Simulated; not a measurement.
# Li2Se: relaxing cell and atoms

The task, for Li2Se: one run (relaxing cell and atoms).

Computed with an electronic-structure code (DFT LDA, scalar-relativistic, plane waves, PAW, unless a step's input says otherwise).

**The experiment to reproduce.**

From a printed reference work (textbook), for a bulk crystal of Li2Se: lattice constant a 6.002 Å.

The runs below try to reproduce these values; the comparison stands at the end.

## Step 1: The starting structure

It takes space group Fm-3m (No. 225, cubic). The conventional cell has a = 6.005 Å, b = 6.005 Å, c = 6.005 Å, α = 90.00°, β = 90.00°, γ = 90.00°. Li (site symmetry -43m) is surrounded by 4 Se at 2.60 Å. Around Se (site symmetry m-3m) lie 8 Li at 2.60 Å.

Coordinates:

```cif
data_structure
_symmetry_space_group_name_H-M 'Fm-3m'
_symmetry_Int_Tables_number 225
_cell_length_a 6.0050
_cell_length_b 6.0050
_cell_length_c 6.0050
_cell_angle_alpha 90.000
_cell_angle_beta 90.000
_cell_angle_gamma 90.000
_cell_volume 216.54
loop_
_atom_site_label
_atom_site_type_symbol
_atom_site_symmetry_multiplicity
_atom_site_Wyckoff_symbol
_atom_site_fract_x
_atom_site_fract_y
_atom_site_fract_z
_atom_site_occupancy
Li1 Li 8 c 0.25000 0.75000 0.75000 1
Se1 Se 4 a 0.00000 0.00000 0.00000 1
```

The structure comes from the Crystallography Open Database.

## Step 2: Relaxing cell and atoms: Li2Se, no spin

The input, input.yaml:

```yaml
crystal:
  lattice:
    - [0.0, 3.0025, 3.0025]
    - [3.0025, 0.0, 3.0025]
    - [3.0025, 3.0025, 0.0]
  atoms:
    - { symbol: Li, position: [0.25, 0.25, 0.25] }
    - { symbol: Li, position: [0.75, 0.75, 0.75] }
    - { symbol: Se, position: [0.0, 0.0, 0.0] }
scf:
  occupations: { method: gaussian, width: 0.02 }
output:
  forces: true
  stress: true
  eigenvalues: true
  write_density: true
  write_potential: true
  elf: true
  volumetric_format: npy
kpoints:
  mp_grid: { grid: [8, 8, 8] }
hamiltonian:
  xc: lda
relax:
  f_tol: 0.01
  adjacent_minimum: "off"
  cell: { stress_tol: 0.05 }
```

On the command line:

```sh
$ dft run input.yaml --threads 1 --pin off --max-ram 3072MiB --backend cpu --events-out ev --progress --plain --runs-dir out
```

What it wrote:

```text
Warning: RAYON_NUM_THREADS=1 ignored (pool sized by the plan → 1); use --threads N
Engine: dft, x86_64-unknown-linux-gnu
Pseudopotentials: kind: paw
Pseudopotential: Li, paw, valence charge 3, recommended cutoff 420 eV (normal), Li.paw
Pseudopotential: Se, paw, valence charge 16, recommended cutoff 420 eV (normal), Se.paw
Functional definition: SPW92
  exchange = slater_x
  correlation = pw_c
Crystal: 3 atoms, lattice volume = 54.135 Å³
Basis set: ecut = 420 eV, 1067 PW (Γ)
Bands: 15, of which v1, the nominal top of the filled ones, is band 11 counted from 1 (10 counted from 0)
Symmetry: 48 space group operations
Space group: Fm-3m (ITA 225), of the structure as read, at distance tolerance 3.8e-5 Å
k-points: 29 of 512
Non-local potential: Li, projectors of the file, l = 0: 3, l = 1: 2, l = 2: 1
Non-local potential: Se, projectors of the file, l = 0: 2, l = 1: 2, l = 2: 3, l = 3: 1
PAW form: soft (Blöchl's): semilocal exchange-correlation on the pseudo side does not see the compensation charge
PAW frozen core: Se, regenerated for the run's functional, and the local potential with it (the file was generated under x = pbe(κ = 0.804, μ = 0.2195149727645171), c = pbe(β = 0.06672455060314922))
PAW one-centre angular grid: Li, 110 points (default); XC on 64 Gauss nodes
PAW one-centre angular grid: Se, 590 points (default); XC on 64 Gauss nodes
Initial density: superposition of atomic densities (neutral atoms: chi_scale 0, normalization atom), corrected by the library's trained network
Initial wavefunctions: pseudopotential atomic-orbital guess
Functional: x = slater, c = lda
SCF iter   1: F=—  HF=-5790.440002 eV  |F-HF|=—  |Δ(HF+E_count)|=         —  Δρ=5.32e-3  dr2=5.34e-3  ethr=1.77e-3  ⟨swp⟩=5.6  Hψ=2011  notcnv=0
preconditioner: auto → none  [insulator: Δε(μ)=2.824 eV  Ē_g=10.298 eV  σ=0.020 eV  W_gap=1.00  n_scr=14 (ndim 8)  ℏωp=14.3 eV  f_vac=0.048  D(μ)=0.00/eV (n_scr^D=0)  ε∞_Penn≈2.9]
SCF iter   2: F=—  HF=-5790.431157 eV  |F-HF|=—  |Δ(HF+E_count)|=   8.84e-3  Δρ=2.22e-3  dr2=1.06e-3  ethr=2.43e-5  ⟨swp⟩=2.0  Hψ=956  notcnv=0
SCF iter   3: F=—  HF=-5790.429715 eV  |F-HF|=—  |Δ(HF+E_count)|=   1.44e-3  Δρ=4.87e-4  dr2=1.47e-4  ethr=4.81e-6  ⟨swp⟩=2.0  Hψ=867  notcnv=0
SCF iter   4: F=—  HF=-5790.429633 eV  |F-HF|=—  |Δ(HF+E_count)|=   8.20e-5  Δρ=1.17e-4  dr2=5.37e-6  ethr=6.67e-7  ⟨swp⟩=2.0  Hψ=758  notcnv=0
SCF iter   5: F=—  HF=-5790.429632 eV  |F-HF|=—  |Δ(HF+E_count)|=   7.51e-7  Δρ=1.21e-5  dr2=7.66e-8  ethr=2.44e-8  ⟨swp⟩=2.4  Hψ=695  notcnv=0
SCF iter   6: F=-5790.429632 eV  HF=-5790.429632 eV  |F-HF|=1.59e-8  |Δ(HF+E_count)|=   1.23e-7  Δρ=2.32e-6  dr2=2.85e-9  ethr=3.48e-10  ⟨swp⟩=8.2  Hψ=2691  notcnv=0
SCF 1 converged in 6 iterations: F = -5790.429632 eV  dr2 = 2.85e-9
  Residual-converged pass: ⟨swp⟩=1.1  Hψ=553  notcnv=0  max |occ|·‖R‖ = 7.0e-9 eV (tolerance 1.0e-8 eV)  dr2=2.85e-9  dr2_onsite=2.02e-8  max |Δocc| = 0.0e0
relax step   1: F+E_penalty+E_count = -5790.42963186 eV  Δ(F+E_penalty+E_count) = +0.000e0 eV  max|allowed force component| = 1.542e-17 eV/Å  Δτ_max = 0.0000 Å  P = -2.599 GPa  Ω = 54.135 Å³  (6 SCF iters, dr2 threshold 1.00e-7 eV, accepted)
Crystal: 3 atoms, lattice volume = 50.487 Å³
Basis set: ecut = 420 eV, 965 PW (Γ)
Initial density: handed on by an earlier stage of this run
Initial wavefunctions: those handed on with the density
iter 1 solved again at ethr=5.29e-6 eV; its pass at ethr=3.10e-3 eV (dr2=1.16e-3 eV) is discarded
SCF iter   1: F=—  HF=-5790.465160 eV  |F-HF|=—  |Δ(HF+E_count)|=         —  Δρ=1.29e-3  dr2=1.17e-3  ethr=5.29e-6  ⟨swp⟩=1.0  Hψ=2684  notcnv=0
preconditioner: auto → none  [insulator: Δε(μ)=2.748 eV  Ē_g=10.595 eV  σ=0.020 eV  W_gap=1.00  n_scr=14 (ndim 8)  ℏωp=14.8 eV  f_vac=0.027  D(μ)=0.00/eV (n_scr^D=0)  ε∞_Penn≈2.9]
SCF iter   2: F=—  HF=-5790.464979 eV  |F-HF|=—  |Δ(HF+E_count)|=   1.81e-4  Δρ=6.03e-4  dr2=2.71e-4  ethr=5.29e-6  ⟨swp⟩=1.4  Hψ=453  notcnv=0
SCF iter   3: F=—  HF=-5790.464960 eV  |F-HF|=—  |Δ(HF+E_count)|=   1.89e-5  Δρ=7.43e-5  dr2=3.41e-6  ethr=1.23e-6  ⟨swp⟩=1.0  Hψ=435  notcnv=0
SCF iter   4: F=-5790.464959 eV  HF=-5790.464960 eV  |F-HF|=2.93e-7  |Δ(HF+E_count)|=   8.20e-7  Δρ=1.78e-5  dr2=2.54e-7  ethr=1.36e-9  ⟨swp⟩=9.0  Hψ=3558  notcnv=0
SCF 2 converged in 4 iterations: F = -5790.464959 eV  dr2 = 2.54e-7
relax step   2: F+E_penalty+E_count = -5790.46495937 eV  Δ(F+E_penalty+E_count) = -3.533e-2 eV  max|allowed force component| = 4.780e-17 eV/Å  Δτ_max = 0.0000 Å  P = -0.340 GPa  Ω = 50.487 Å³  energy of the carried Pulay correction = +3.482e-4 eV  (4 SCF iters, dr2 threshold 3.00e-7 eV, accepted)
Crystal: 3 atoms, lattice volume = 49.980 Å³
Basis set: ecut = 420 eV, 941 PW (Γ)
iter 1 solved again at ethr=1.20e-7 eV; its pass at ethr=3.10e-3 eV (dr2=2.64e-5 eV) is discarded
SCF iter   1: F=—  HF=-5790.465488 eV  |F-HF|=—  |Δ(HF+E_count)|=         —  Δρ=1.84e-4  dr2=2.54e-5  ethr=1.20e-7  ⟨swp⟩=2.0  Hψ=2682  notcnv=0
preconditioner: auto → none  [insulator: Δε(μ)=2.742 eV  Ē_g=10.646 eV  σ=0.020 eV  W_gap=1.00  n_scr=14 (ndim 8)  ℏωp=14.9 eV  f_vac=0.032  D(μ)=0.00/eV (n_scr^D=0)  ε∞_Penn≈2.9]
SCF iter   2: F=—  HF=-5790.465486 eV  |F-HF|=—  |Δ(HF+E_count)|=   2.60e-6  Δρ=9.19e-5  dr2=6.04e-6  ethr=1.15e-7  ⟨swp⟩=1.0  Hψ=435  notcnv=0
SCF iter   3: F=-5790.465485 eV  HF=-5790.465486 eV  |F-HF|=2.13e-7  |Δ(HF+E_count)|=   4.56e-8  Δρ=1.12e-5  dr2=1.27e-7  ethr=1.32e-9  ⟨swp⟩=5.0  Hψ=2412  notcnv=0
SCF 3 converged in 3 iterations: F = -5790.465485 eV  dr2 = 1.27e-7
relax step   3: F+E_penalty+E_count = -5790.46548534 eV  Δ(F+E_penalty+E_count) = -5.260e-4 eV  max|allowed force component| = 5.397e-17 eV/Å  Δτ_max = 0.0000 Å  P = +0.043 GPa  Ω = 49.980 Å³  energy of the carried Pulay correction = +3.999e-4 eV  (3 SCF iters, dr2 threshold 2.89e-7 eV, accepted)
Initial wavefunctions: pseudopotential atomic-orbital guess (no wavefunctions were taken with the density)
iter 1 solved again at ethr=1.45e-8 eV; its pass at ethr=3.10e-3 eV (dr2=3.18e-6 eV) is discarded
SCF iter   1: F=—  HF=-5790.465093 eV  |F-HF|=—  |Δ(HF+E_count)|=         —  Δρ=4.52e-5  dr2=1.86e-7  ethr=1.45e-8  ⟨swp⟩=3.0  Hψ=3256  notcnv=0
preconditioner: auto → none  [insulator: Δε(μ)=2.743 eV  Ē_g=10.646 eV  σ=0.020 eV  W_gap=1.00  n_scr=14 (ndim 8)  ℏωp=14.9 eV  f_vac=0.033  D(μ)=0.00/eV (n_scr^D=0)  ε∞_Penn≈2.9]
SCF iter   2: F=—  HF=-5790.465093 eV  |F-HF|=—  |Δ(HF+E_count)|=   6.68e-7  Δρ=2.57e-5  dr2=9.76e-8  ethr=8.45e-10  ⟨swp⟩=2.0  Hψ=754  notcnv=0
SCF iter   3: F=—  HF=-5790.465093 eV  |F-HF|=—  |Δ(HF+E_count)|=   3.28e-8  Δρ=1.02e-5  dr2=1.37e-8  ethr=4.44e-10  ⟨swp⟩=2.0  Hψ=550  notcnv=0
SCF iter   4: F=—  HF=-5790.465093 eV  |F-HF|=—  |Δ(HF+E_count)|=   7.22e-9  Δρ=2.50e-6  dr2=5.76e-10  ethr=6.22e-11  ⟨swp⟩=3.0  Hψ=745  notcnv=0
SCF iter   5: F=-5790.465093 eV  HF=-5790.465093 eV  |F-HF|=9.09e-13  |Δ(HF+E_count)|=  6.76e-10  Δρ=1.19e-7  dr2=1.93e-12  ethr=1.00e-12  ⟨swp⟩=4.0  Hψ=1767  notcnv=0
SCF 4 converged in 5 iterations: F = -5790.465093 eV  dr2 = 1.93e-12
relax step   4: F+E_penalty+E_count = -5790.46509279 eV  Δ(F+E_penalty+E_count) = +3.925e-4 eV  max|allowed force component| = 1.619e-17 eV/Å  Δτ_max = 0.0000 Å  P = +0.042 GPa  Ω = 49.980 Å³  stress off target by 4.18e-2 GPa  SCF on the basis re-selected at this cell (its energy is not comparable with the rows above)  (5 SCF iters)
basis re-selected at this cell: Δ(F+E_penalty+E_count) = +3.925e-4 eV, ΔP = -0.001 GPa vs the last step (what re-selecting the basis moved, of the pressure what is left beyond the Pulay correction that the steps carried, after the strain that the cell walked since its last selection, with what the two solves' SCF thresholds leave and, on support functions, any second-order correction that the steps lacked; it is no measure of the basis error at this ecutwfc). This SCF's stress stands 4.18e-2 GPa from its target on what of the cell is left free (relax.cell.stress_tol is 5.00e-2 GPa) and its largest allowed force component is 1.62e-17 eV/Å (relax.f_tol is 1.00e-2 eV/Å): within both
SCF converged after 5 iterations
Free energy (F): -5790.465093 eV
Harris-Foulkes:  -5790.465093 eV  (|F-HF|=9.09e-13)
Internal energy: -5790.465093 eV  (E = F + TS)
E sigma→0 (E₀):  -5790.465093 eV
Fermi energy:    5.213735 eV
--- Per-component energies (eV) ---
  E_band       = -580.076416
  E_kinetic    = 166.261147
  E_local      = -2950.904114  (includes V_loc(G=0)·N_el)
  E_nonlocal   = -656.039899
  E_hartree    = 1398.795987
  E_xc         = -126.785513
  E_vxc        = -128.745481  (∫ρ·V_xc dr)
  E_paw        = -1863.428977  (= ΣΔE_a)
  E_vpaw       = 191.760456  (= ΣTr[D̂ρ^β])
  E_aug_tail   = -0.000493  (compensation charges beyond the density's cutoff)
  E_ewald      = -1760.580591
  E_core_change = 2.217362  (= ΣΔE_core)
  E_smearing   = -0.000000  (= −TS)
  E_closure    = 0.000000  (closes the sum)
  Σ components = -5790.465093   (vs F -5790.465093, Δ=0.00e0)
--- Forces (eV/Å), atoms counted from 1 ---
  atom   1  Li    -0.00000000    -0.00000000     0.00000000
  atom   2  Li     0.00000000     0.00000000     0.00000000
  atom   3  Se     0.00000000     0.00000000     0.00000000
  max |Σ_I F_I| component: 3.47e-17 eV/Å
--- Stress (GPa, compression-positive) ---
        0.041786      -0.000000      -0.000000
       -0.000000       0.041786      -0.000000
       -0.000000       0.000000       0.041786
  P = ⅓ Tr σ = 0.0418 GPa (0.418 kbar)
--- Band table (eV; the first three rows and the last of 29) ---
  k-point 0: bands = ["-41.9991", "-41.9991", "-41.9991", "-41.9939", "-41.9939", "-39.7408", "-39.7034", "-7.8284", "3.8425", "3.8425", "3.8425", "7.3782", "9.3551", "9.3551", "9.3551"]
  k-point 1: bands = ["-41.9992", "-41.9991", "-41.9991", "-41.9939", "-41.9939", "-39.7393", "-39.7046", "-7.7739", "3.1143", "3.7349", "3.7349", "7.8755", "9.6054", "9.6054", "9.8069"]
  k-point 2: bands = ["-41.9994", "-41.9991", "-41.9991", "-41.9939", "-41.9939", "-39.7349", "-39.7081", "-7.6345", "1.8943", "3.5073", "3.5073", "8.5079", "9.9383", "9.9383", "10.8609"]
  k-point 28: bands = ["-41.9995", "-41.9995", "-41.9989", "-41.9939", "-41.9938", "-39.7205", "-39.7205", "-7.2814", "1.7489", "1.7489", "1.8240", "8.9793", "10.2641", "12.1025", "12.1025"]
--- Relaxed structure (3 steps of the walk, 3 accepted, 1 SCFs on fresh bases) ---
  F+E_penalty+E_count = -5790.46509279 eV   max|allowed force component| = 1.619e-17 eV/Å   (the final SCF, on the basis selected at the relaxed cell)
  cell:  # Å, volume = 49.9803 Å³
    - [-5.095372032895589e-35, 2.9236344429378223, 2.9236344429378223]
    - [2.9236344429378223, -6.878752244409047e-34, 2.9236344429378223]
    - [2.9236344429378223, 2.9236344429378223, -3.3119918213821335e-34]
  atoms:
    - { symbol: Li, position: [0.25, 0.25, 0.25] }
    - { symbol: Li, position: [0.7500000000000001, 0.7500000000000001, 0.7500000000000001] }
    - { symbol: Se, position: [-1.0459626817153015e-33, 9.363829874051758e-34, 5.6922419457947975e-34] }
```

Run time: 5.3 s. Hardware: 1 thread of Intel Xeon Platinum 8375C at 2.90GHz (Ice Lake), shared host; peak memory 0.39 GiB.

Step by step:

| step | E - E(step 1) (eV/cell) | largest force component (eV/Å) | pressure (GPa) | volume (Å³) |
| --- | --- | --- | --- | --- |
| 1 | 0.0000 | 0.0000 | -2.60 | 54.14 |
| 2 | -0.0353 | 0.0000 | -0.34 | 50.49 |
| 3 | -0.0359 | 0.0000 | 0.04 | 49.98 |
| 4 | -0.0355 | 0.0000 | 0.04 | 49.98 |

Step 1 is the start. Step 4 repeats the geometry before it on a plane-wave basis chosen anew for that cell, so its energy is not comparable with the rows above.

Lengths and angles in the start's conventional setting:

|  | before | after | change |
| --- | --- | --- | --- |
| a (Å) | 6.005 | 5.847 | -2.6 % |
| b (Å) | 6.005 | 5.847 | -2.6 % |
| c (Å) | 6.005 | 5.847 | -2.6 % |
| volume (Å³/atom) | 18.05 | 16.66 | -7.7 % |
| shortest distance (Å) | 2.600 | 2.532 | -2.6 % |
| space group (0.01 Å) | Fm-3m | Fm-3m | same |

Forces and stress were held to the start's 48 operations: a distortion of lower symmetry was not tested.

Axes a, b and c in the maps are those of the conventional cell.

Density in the ac plane at y = 0.250 (fractional), which holds Li.

Ten even steps from '0' (0.07 e/Å³) to '9' (6.61 e/Å³):
```
000000000000000000000000
000000000000000000000000
000000000000000000000000
000003530000000003530000
000016961000000016961000
000003530000000003530000
000000000000000000000000
000000000000000000000000
000000000000000000000000
000000000000000000000000
000000000000000000000000
000000000000000000000000
000000000000000000000000
000003530000000003530000
000016961000000016961000
000003530000000003530000
000000000000000000000000
000000000000000000000000
000000000000000000000000
000000000000000000000000
```
Columns run along a and rows up along c, over one cell in 24 and 20 even steps from the bottom left corner. Atoms in the plane (fractional): Li at (0.25, 0.25), Li at (0.75, 0.75), Li at (0.25, 0.75), Li at (0.75, 0.25).

ELF in the same plane.

Ten even steps from ' ' (0.03) to '@' (0.98):
```
****++==::..  ..::==++******++==::..  ..::==++**
++++==::        ..::==++++++==::          ::==++
----::    ..::..    ::------::    ..::..    ::--
....    ::##@@##::    ......    ::##@@##::    ..
..      ==@@@@@@==      ..      ==@@@@@@==      
....    ::##@@##::    ......    ::##@@##::    ..
----::    ..::..    ::------::    ..::..    ::--
++++==::          ::==++++++==::..        ::==++
****++==::..  ..::==++******++==::..  ..::==++**
****++==--......--==++******++==--......--==++**
****++==::..  ..::==++******++==::..  ..::==++**
++++==::          ::==++++++==::        ..::==++
----::    ..::..    ::------::    ..::..    ::--
....    ::##@@##::    ......    ::##@@##::    ..
..      ==@@@@@@==      ..      ==@@@@@@==      
....    ::##@@##::    ......    ::##@@##::    ..
----::    ..::..    ::------::    ..::..    ::--
++++==::..        ::==++++++==::          ::==++
****++==::..  ..::==++******++==::..  ..::==++**
****++==--......--==++******++==--......--==++**
```
Columns run along a and rows up along c, over one cell in 24 and 20 even steps from the bottom left corner. Atoms in the plane (fractional): Li at (0.25, 0.25), Li at (0.75, 0.75), Li at (0.25, 0.75), Li at (0.75, 0.25).

Both are smooth PAW fields of the valence electrons: close to the nuclei they are not physical.

Maxima of ELF outside the ion cores: 0.81 in the shell around Se, 1.0 Å from Se.

## Step 3: Results

| step | volume (Å³/atom) | pressure (GPa) | energy (eV) | gap on the mesh (eV) | time |
| --- | --- | --- | --- | --- | --- |
| 2 | 16.66 | 0.0 | -5790.465 | 2.74 | 5.3 s |

| quantity | value |
| --- | --- |
| relaxed cell, step 2 (conventional) | a = 5.847 Å, b = 5.847 Å, c = 5.847 Å, α = 90.00°, β = 90.00°, γ = 90.00° |

What this shows: Measured lattice constant a of Li2Se: 6.002 Å (a printed reference work (textbook)). This calculation gives 5.847 Å (-2.6 %). That is the cell relaxed with LDA, without thermal expansion or zero-point motion.
